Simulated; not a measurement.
**The Sr-Pd system: small convex hull, by script**

A script is to give a small convex hull; the system is the Sr-Pd system.

Computed with an electronic-structure code through its Python package. Level of theory: DFT PBEsol, plane waves, PAW.

**The experiment to reproduce.**

From a printed reference work (data compilation), for a bulk crystal of Sr at 298.15 K: lattice constant a 6.0847 Å.

The runs below try to reproduce these values; the comparison stands at the end.

**1. Starting point**

SrPd5 P6/mmm: The structure is hexagonal, space group P6/mmm (No. 191). Conventional cell: a = 5.383 Å, b = 5.383 Å, c = 4.392 Å, α = 90.00°, β = 90.00°, γ = 120.00°. Around Sr (site symmetry 6/mmm) lie 18 Pd at 3.11 to 3.47 Å. Around Pd (site symmetry -6m2) lie 6 Pd at 2.69 Å. Around Pd (site symmetry mmm) lie 8 Pd at 2.69 Å.

SrPd2 Fd-3m: The structure is cubic, space group Fd-3m (No. 227). Conventional cell: a = 7.826 Å, b = 7.826 Å, c = 7.826 Å, α = 90.00°, β = 90.00°, γ = 90.00°. Around Sr (site symmetry -43m) lie 12 Pd at 3.24 Å and 4 Sr at 3.39 Å. Around Pd (site symmetry -3m) lie 6 Pd at 2.77 Å.

Sr Fm-3m: The structure is cubic, space group Fm-3m (No. 225). The conventional cell has a = 6.085 Å, b = 6.085 Å, c = 6.085 Å, α = 90.00°, β = 90.00°, γ = 90.00°. Sr (site symmetry m-3m) is surrounded by 12 Sr at 4.30 Å.

Pd Fm-3m: Symmetry: Fm-3m, No. 225, cubic system. Conventional cell: a = 3.893 Å, b = 3.893 Å, c = 3.893 Å, α = 90.00°, β = 90.00°, γ = 90.00°. Pd (site symmetry m-3m) is surrounded by 12 Pd at 2.75 Å.

No structure file is read: the coordinates are typed or built in the script.

**2. The script**

Input file run_hull.py:

```python
"""Stability of Sr-Pd compounds against each other, after relaxing cells and atoms."""

from collections import Counter
from dataclasses import dataclass

import dft as az
from ase import Atoms
import matplotlib.pyplot as plt
import numpy as np


@dataclass(frozen=True)
class RunConfig:
    scf_tol: float = 1e-07
    max_scf: int = 60
    extra_bands: int = 6
    functional: str = "pbesol"
    kspacing: float = 0.3
    smearing: str = "cold"
    smearing_width: float = 0.05


cfg = RunConfig()


def compute(name, crystal):
    calc = (
        crystal.calculation()
        .scf(tolerance=cfg.scf_tol, max_iterations=cfg.max_scf, extra_bands=cfg.extra_bands)
        .basis(47 * az.Ry)
        .mixing("anderson")
        .functional(cfg.functional)
        .eigensolver("davidson", full_accuracy=True)
        .kpoints(spacing=cfg.kspacing)
        .occupations(cfg.smearing, width=cfg.smearing_width)
    )
    calc = calc.relax(force_tolerance=0.03, cell=True)
    return calc.run(threads=1)


def counts(outcome):
    return Counter(site.symbol for site in outcome.lattice.sites)

def formation_energy(outcome, mu):
    n = counts(outcome)
    return (outcome.report["energy_sigma0_ev"] - sum(k * mu[element] for element, k in n.items())) / sum(n.values())


def main() -> None:
    phases = {}
    atoms = Atoms(
        ["Sr", "Pd", "Pd", "Pd", "Pd", "Pd"],
        scaled_positions=[
            (0.0, 0.0, 0.0),
            (1 / 3, 2 / 3, 0.0),
            (2 / 3, 1 / 3, 0.0),
            (0.5, 0.0, 0.5),
            (0.5, 0.5, 0.5),
            (0.0, 0.5, 0.5),
        ],
        cell=[
            (5.383, 0.0, 0.0),
            (-2.6915, 4.661815, 0.0),
            (0.0, 0.0, 4.392),
        ],
        pbc=True,
    )
    srpd5_p6_mmm = az.Crystal.from_ase(atoms)
    phases["SrPd5 P6/mmm"] = srpd5_p6_mmm
    srpd2_fd_3m = (
        az.Lattice.of((0.0, 3.913, 3.913), (3.913, 0.0, 3.913), (3.913, 3.913, 0.0))
        .atom("Sr", (0.0, 0.0, 0.0))
        .atom("Sr", (0.25, 0.25, 0.25))
        .atom("Pd", (0.625, 0.625, 0.625))
        .atom("Pd", (0.125, 0.625, 0.625))
        .atom("Pd", (0.625, 0.625, 0.125))
        .atom("Pd", (0.625, 0.125, 0.625))
    )
    phases["SrPd2 Fd-3m"] = srpd2_fd_3m
    atoms = Atoms(
        ["Sr"],
        scaled_positions=[
            (0.0, 0.0, 0.0),
        ],
        cell=[
            (0.0, 3.04235, 3.04235),
            (3.04235, 0.0, 3.04235),
            (3.04235, 3.04235, 0.0),
        ],
        pbc=True,
    )
    sr = az.Crystal.from_ase(atoms)
    phases["Sr"] = sr
    pd = (
        az.Lattice.fcc(3.893)
        .space_group(225)
        .atom("Pd", (0.0, 0.0, 0.0))
        .primitive()
    )
    phases["Pd"] = pd

    done = {name: compute(name, crystal) for name, crystal in phases.items()}

    # chemical potentials of the elements at zero temperature
    references = {"Sr": "Sr", "Pd": "Pd"}
    mu = {element: done[name].report["energy_sigma0_ev"] / len(done[name].lattice.sites) for element, name in references.items()}
    points = sorted((counts(o)["Pd"] / len(o.lattice.sites), formation_energy(o, mu), name) for name, o in done.items())

    # lower hull by a monotone chain
    hull = []
    for x, e, _ in points:
        while len(hull) > 1 and (hull[-1][0] - hull[-2][0]) * (e - hull[-2][1]) - (hull[-1][1] - hull[-2][1]) * (x - hull[-2][0]) <= 0:
            hull.pop()
        hull.append((x, e))
    rows = [(name, x, e, e - np.interp(x, *zip(*hull))) for x, e, name in points]
    print("     phase       x(Pd)  E_form (eV/atom)  above hull (eV/atom)")
    for row in rows:
        print(f"{str(row[0]):>10}  {row[1]:10.3f}  {row[2]:16.4f}  {row[3]:20.4f}")
    print("on the hull of these phases:", ", ".join(row[0] for row in rows if row[3] < 1e-6))
    stable = [row for row in rows if row[3] < 1e-6]
    plt.figure(figsize=(4.5, 3.2))
    plt.plot([row[1] for row in stable], [row[2] for row in stable], "k-o")
    plt.plot([row[1] for row in rows], [row[2] for row in rows], "r.")
    plt.xlabel("fraction of Pd")
    plt.ylabel("formation energy (eV/atom)")
    plt.tight_layout()
    plt.savefig("hull.png", dpi=100)


if __name__ == "__main__":
    main()
```

**3. The input behind the calls**

The engine receives this input (first run):

```yaml
crystal:
  lattice:
    - [5.383, 0.0, 0.0]
    - [-2.6915, 4.661815, 0.0]
    - [0.0, 0.0, 4.392]
  atoms:
    - { symbol: Sr, position: [0.0, 0.0, 0.0] }
    - { symbol: Pd, position: [0.3333333333333333, 0.6666666666666666, 0.0] }
    - { symbol: Pd, position: [0.6666666666666666, 0.3333333333333333, 0.0] }
    - { symbol: Pd, position: [0.5, 0.0, 0.5] }
    - { symbol: Pd, position: [0.5, 0.5, 0.5] }
    - { symbol: Pd, position: [0.0, 0.5, 0.5] }
basis:
  ecutwfc: 639.467576780718
kpoints:
  mp_grid:
    kspacing: 0.3
hamiltonian:
  xc: pbesol
scf:
  max_iter: 60
  n_extra_bands: 6
  convergence:
    dr2_threshold: 1.0e-07
  mixing:
    algorithm: anderson
  occupations:
    method: cold
    width: 0.05
  eigensolver:
    kind: davidson
    full_accuracy: true
relax:
  f_tol: 0.03
  cell: {}
```

**4. Launch**

Started as:

```console
python run_hull.py
```

Standard output:

```text
DeckWarning: relax.cell: scf.convergence.dr2_threshold = 1e-7 eV (the SCF's general default) is looser than the 6e-10 eV advised for a relaxation that steers and ends on the stress (1e-10 eV for each atom of the cell: 6). What an SCF threshold leaves in a [...]
     phase       x(Pd)  E_form (eV/atom)  above hull (eV/atom)
        Sr       0.000            0.0000                0.0000
SrPd2 Fd-3m       0.667           -0.6173                0.0000
SrPd5 P6/mmm       0.833           -0.3338                0.0000
        Pd       1.000            0.0000                0.0000
on the hull of these phases: Sr, SrPd2 Fd-3m, SrPd5 P6/mmm, Pd
```

(Warnings from the package without file and line, shortened, repeats left out.)

Wall time 2 min (1 thread of Arm Neoverse V2, shared host); peak memory 0.61 GiB.

**5. What each run gave**

From the records of these 4 runs:

| run | system | space group at the end | energy (eV/atom) | from the elements (meV/atom) | final volume (Å³/atom) | SCF cycles in all | CPU time (s) |
| --- | --- | --- | --- | --- | --- | --- | --- |
| 1 | SrPd5 (6 atoms) | P6/mmm | -6337.9169 | -333.8 | 18.08 | 27 | 65 |
| 2 | SrPd2 (6 atoms) | Fd-3m | -5769.1207 | -617.3 | 19.56 | 30 | 49 |
| 3 | Sr (1 atom) | Fm-3m | -3492.1849 | 0.0 | 52.21 | 16 | 3.5 |
| 4 | Pd (1 atom) | Fm-3m | -6906.6627 | 0.0 | 14.53 | 17 | 3.7 |

Energies are extrapolated to zero smearing width, as in the script. Totals carry meaning only in balanced differences at one level of theory.

**6. The relaxation of run 2, step by step**

The steps of the relaxation:

```csv
step,E - E(step 1) (eV/cell),largest force component (eV/Å),pressure (GPa),volume (Å³)
1,0.0000,0.0000,-1.91,119.83
2,-0.0067,0.0000,1.54,115.55
3,-0.0152,0.0000,-0.06,117.42
4,-0.0152,0.0000,0.00,117.35
5,-0.0150,0.0000,0.00,117.35
```

Step 1 is the start.

Lengths and angles in the start's conventional setting:

|  | before | after | change |
| --- | --- | --- | --- |
| a (Å) | 7.826 | 7.772 | -0.7 % |
| b (Å) | 7.826 | 7.772 | -0.7 % |
| c (Å) | 7.826 | 7.772 | -0.7 % |
| volume (Å³/atom) | 19.97 | 19.56 | -2.1 % |
| shortest distance (Å) | 2.767 | 2.748 | -0.7 % |
| space group (0.01 Å) | Fd-3m | Fd-3m | same |

Forces and stress were held to the start's 48 operations: a distortion of lower symmetry was not tested.

**7. How the relaxation of run 3 went**

Relaxation path:

```
step  energy from step 1 (eV/cell)  largest force component (eV/Å)  pressure (GPa)  volume (Å³)
   1                        0.0000                          0.0000           -0.86        56.32
   2                       -0.0063                          0.0000           -0.62        54.97
   3                       -0.0117                          0.0000            0.08        51.87
   4                       -0.0118                          0.0000           -0.01        52.21
   5                       -0.0118                          0.0000           -0.01        52.21
```

Step 1 is the start.

Lengths and angles in the start's conventional setting:

|  | before | after | change |
| --- | --- | --- | --- |
| a (Å) | 6.085 | 5.933 | -2.5 % |
| b (Å) | 6.085 | 5.933 | -2.5 % |
| c (Å) | 6.085 | 5.933 | -2.5 % |
| volume (Å³/atom) | 56.32 | 52.21 | -7.3 % |
| shortest distance (Å) | 4.303 | 4.195 | -2.5 % |
| space group (0.01 Å) | Fm-3m | Fm-3m | same |

Forces and stress were held to the start's 48 operations: a distortion of lower symmetry was not tested.

**8. Summary of results**

| quantity | value |
| --- | --- |
| on the hull of these phases | Sr, SrPd2 Fd-3m, SrPd5 P6/mmm, Pd |
| runs compared | 4 |
| energy of SrPd5 (run 1) from the elements | -334 meV/atom |
| energy of SrPd2 (run 2) from the elements | -617 meV/atom |

What this shows: Among these few phases the hull runs through Sr, SrPd2 Fd-3m, SrPd5 P6/mmm, Pd; other phases, not tried, may lie lower. SrPd2 lies 617 meV/atom below its elements, the most of the cells tried. In run 2, over 3 moves the cell shrank by 2.1 % in volume, and the space group stayed Fd-3m. Against the measured lattice constant a of Sr, 6.0847 Å (298.15 K; a printed reference work (data compilation)), the calculated 5.933 Å is off by -2.5 %. That is the cell relaxed with PBEsol, without thermal expansion or zero-point motion. In run 3, the volume shrank by 7.3 % over 3 moves, and the space group stayed Fm-3m. What to keep in mind:
- The settings weren't tested for convergence.
- No spin polarisation was allowed.
- For the metals among these phases the mesh is modest: their energies are good to some meV an atom at best.
- The cells come from databases of deposited and of computed structures, and not all need be stable phases.
- Differences under about 15 meV an atom lie within the error of mesh and functional, so such verdicts may flip; only the cells listed enter the hull.
